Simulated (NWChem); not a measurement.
# NO2 (SMILES [O]N=O) at UB3LYP/6-31G(d) (Cartesian functions)

What is the energy change on altering one bond length of NO2 at UB3LYP/6-31G* (Cartesian functions)? 

Program for the calculation: NWChem 7.3.0.

2 further runs of the same task are left out: 2 set aside as unsound or not needed. Runs told in other sessions of the task aren't counted.

**Experimental background.**

Nitrogen dioxide is a bent molecule. In the gas phase, a compiled structure gives an N–O bond length of 1.188 ± 0.005 Å and an O–N–O angle of 134.10 ± 0.25° [4].

Its compiled enthalpy of formation from the elements, for the ideal gas at 0 K, is 8.59 ± 0.2 kcal/mol [1]. At 298 K, reference works give 34.23 ± 0.5 kJ/mol [2] and 7.93 kcal/mol [3]. The second of these is about 33 kJ/mol, so the two differ by roughly 1 kJ/mol, more than the uncertainty attached to the first. The molar heat capacity of the gas at constant volume is listed as 6.9 cal/(mol K) at room temperature [8].

The first adiabatic ionisation energy is 9.586 ± 0.002 eV [6] and the electron affinity 2.273 eV [7], both compiled values. The gas-phase proton affinity is tabulated as 591.0 kJ/mol [5]. For the oxygen 1s level, a compilation of gas-phase photoelectron data gives a binding energy of 541.3 eV [11].

The permanent electric dipole moment is listed as 0.316 × 10⁻¹⁸ esu cm, and the mean polarisability volume as 30.2 × 10⁻²⁵ cm³ [9].

In the near infrared, the ν₁+3ν₃ combination band of the main isotopologue, ¹⁶O¹⁴N¹⁶O, is centred at 5984.7 cm⁻¹, a value quoted from earlier work [10]. The same band of ¹⁸O¹⁴N¹⁸O was first observed at 5854 cm⁻¹, with a Fourier-transform spectrometer coupled to an optical cavity that lengthens the absorption path [10]. That measurement was made at room temperature on a gas mixture at a total pressure of 8.2 mbar, prepared by oxygen exchange between NO₂ and H₂¹⁸O [10]. Replacing both oxygen atoms thus lowers the band centre by about 131 cm⁻¹. Because of anharmonicity, both centres lie below the corresponding sums of harmonic wavenumbers.

Sources

[1] a printed reference work, on enthalpies of formation of small gas molecules
[2] a printed reference work, on thermodynamic properties of minerals and nitrogen compounds
[3] a printed reference work, on thermochemical properties of nickel, niobium and nitrogen compounds
[4] a printed reference work, on bond lengths and angles of inorganic molecules
[5] a printed reference work, on gas-phase proton affinities and ionisation energies
[6] a printed reference work, on ionisation energies of gas-phase atoms and small molecules
[7] a printed reference work, on electron affinities and ionization of atoms and molecules
[8] a printed reference work, on kinetic theory and specific heats of gases
[9] a printed reference work, on physical properties of adsorbate gases and vapors
[10] "Experimental observation of the ν1+3ν3 combination bands of 16O14N18O and 18O14N18O in the near infrared spectral region" (2024, doi:10.1016/j.heliyon.2024.e24853)
[11] a printed reference work, on core-level binding energies from photoelectron spectroscopy

This is context; the session makes no direct comparison.

## Step 1: The molecule

NO2 has 3 atoms, charge 0, and is taken as a doublet. As SMILES, `[O]N=O`. The coordinates come from a PBE0-D4/def2-TZVP relaxation.

Bond lengths: O1–N2 1.183 Å, N2–O3 1.183 Å. Angles: O1–N2–O3 134.8°.

## Step 2: Energy and forces at UB3LYP/6-31G(d) (Cartesian functions)

Contents of no2.nw:

```
start no2
memory stack 880 mb heap 220 mb global 1100 mb

geometry units au noautosym nocenter noautoz
  O    0.39638895  -2.04504271   0.00117163
  N   -0.50166559  -0.01721540  -0.27569214
  O    0.10523885   2.06225812   0.27452051
end

basis "ao basis" cartesian
  * library 6-31G*
end

dft
  xc b3lyp
  mult 2
  grid xfine
  convergence energy 1e-08
  maxiter 100
  mulliken
  print low
end

task dft gradient
```

Run with:

```bash
nwchem no2.nw > no2.out
```

Standard output:

```text
[...]
 d= 0,ls=0.0,diis     1   -204.9246592976 -2.71D+02  1.73D-02  3.88D-01     0.6
[...]
 d= 0,ls=0.0,diis    10   -205.0708369263 -4.86D-10  2.16D-07  5.61D-10     5.8
[...]
         Total DFT energy =     -205.070836926295
      One electron energy =     -409.981532708753
           Coulomb energy =      163.239461640403
    Exchange-Corr. energy =      -23.949328187962
 Nuclear repulsion energy =       65.620562330017
[...]
      Total Density - Mulliken Population Analysis
     ---------------------------------------------
    Atom       Charge   Shell Charges
 -----------   ------   -------------------------------------------------------
    1 O    8     8.25   1.99  0.94  2.83  1.01  1.46  0.02
    2 N    7     6.51   1.99  0.86  2.34  0.54  0.66  0.11
    3 O    8     8.25   1.99  0.94  2.83  1.01  1.46  0.02
[...]
      <S2> =      0.7530 (Exact =     0.7500)
                         DFT ENERGY GRADIENTS
    atom               coordinates                        gradient
                 x          y          z           x          y          z
   1 O       0.396389  -2.045043   0.001172   -0.015101   0.032375  -0.004837
   2 N      -0.501666  -0.017215  -0.275692    0.025548   0.000871   0.014040
   3 O       0.105239   2.062258   0.274521   -0.010447  -0.033246  -0.009203
 Task  times  cpu:        6.6s     wall:        6.6s
 Total times  cpu:        6.7s     wall:        6.7s
```

Run time: 7.2 s. Hardware: 1 thread of Intel Xeon 6975P-C (Granite Rapids), shared host; peak memory 0.12 GiB.

## Step 3: The distorted shape: the energy at UB3LYP/6-31G(d) (Cartesian functions)

Contents of sp.xyz:

```xyz
3
NO2 energy
O      0.113421    -1.412283    -0.086720
N     -0.361809    -0.339203    -0.233230
O      0.055690     1.091300     0.145270
```

Contents of sp.nw:

```
start sp
title "NO2 energy"
memory total 2200 mb

geometry units angstroms noautosym nocenter noautoz
  load sp.xyz
end

basis "ao basis"
  O library 6-31G*
  N library 6-31G*
end

dft
  xc b3lyp
  mult 2
  grid xfine
  convergence energy 1e-08
  iterations 100
  mulliken
  print low
end

task dft energy
```

Run with:

```bash
nwchem sp.nw > sp.out
```

Standard output:

```text
[...]
 d= 0,ls=0.0,diis     1   -204.7468274273 -2.63D+02  3.76D-02  5.28D-01     0.7
[...]
 d= 0,ls=0.0,diis    17   -205.0135416890 -3.99D-09  1.42D-06  1.81D-10    10.6
[...]
         Total DFT energy =     -205.013541688970
      One electron energy =     -394.708956028492
           Coulomb energy =      155.635695544089
    Exchange-Corr. energy =      -23.736568192673
 Nuclear repulsion energy =       57.796286988106
[...]
      Total Density - Mulliken Population Analysis
     ---------------------------------------------
    Atom       Charge   Shell Charges
 -----------   ------   -------------------------------------------------------
    1 O    8     8.14   1.99  0.96  2.79  0.98  1.38  0.03
    2 N    7     6.63   1.99  0.92  2.12  0.76  0.78  0.07
    3 O    8     8.23   1.99  0.99  2.63  1.02  1.59  0.01
[...]
      <S2> =      0.7660 (Exact =     0.7500)
[...]
```

Run time: 11 s. Hardware: 1 thread of Intel Xeon 6975P-C (Granite Rapids), shared host; peak memory 0.12 GiB.

## Step 4: Outcome

At UB3LYP/6-31G* (Cartesian functions):

| quantity | value |
| --- | --- |
| first shape: total energy | -205.07084 Eh |
| first shape: ⟨S²⟩ | 0.753 |
| first shape: largest force on an atom | 1.854 eV/Å |
| distorted shape: total energy | -205.01354 Eh |
| distorted shape: ⟨S²⟩ | 0.766 |
| energy change with the N2–O3 bond stretched from 1.183 to 1.538 Å | 1.559 eV |

In words: With the N2–O3 bond stretched from 1.183 to 1.538 Å the energy rises by 1.56 eV (36 kcal/mol). The first shape isn't relaxed at this level, so the change isn't measured from a minimum. The largest force (first shape) is 1.85 eV/Å: the shape isn't a stationary point for this species at this level.
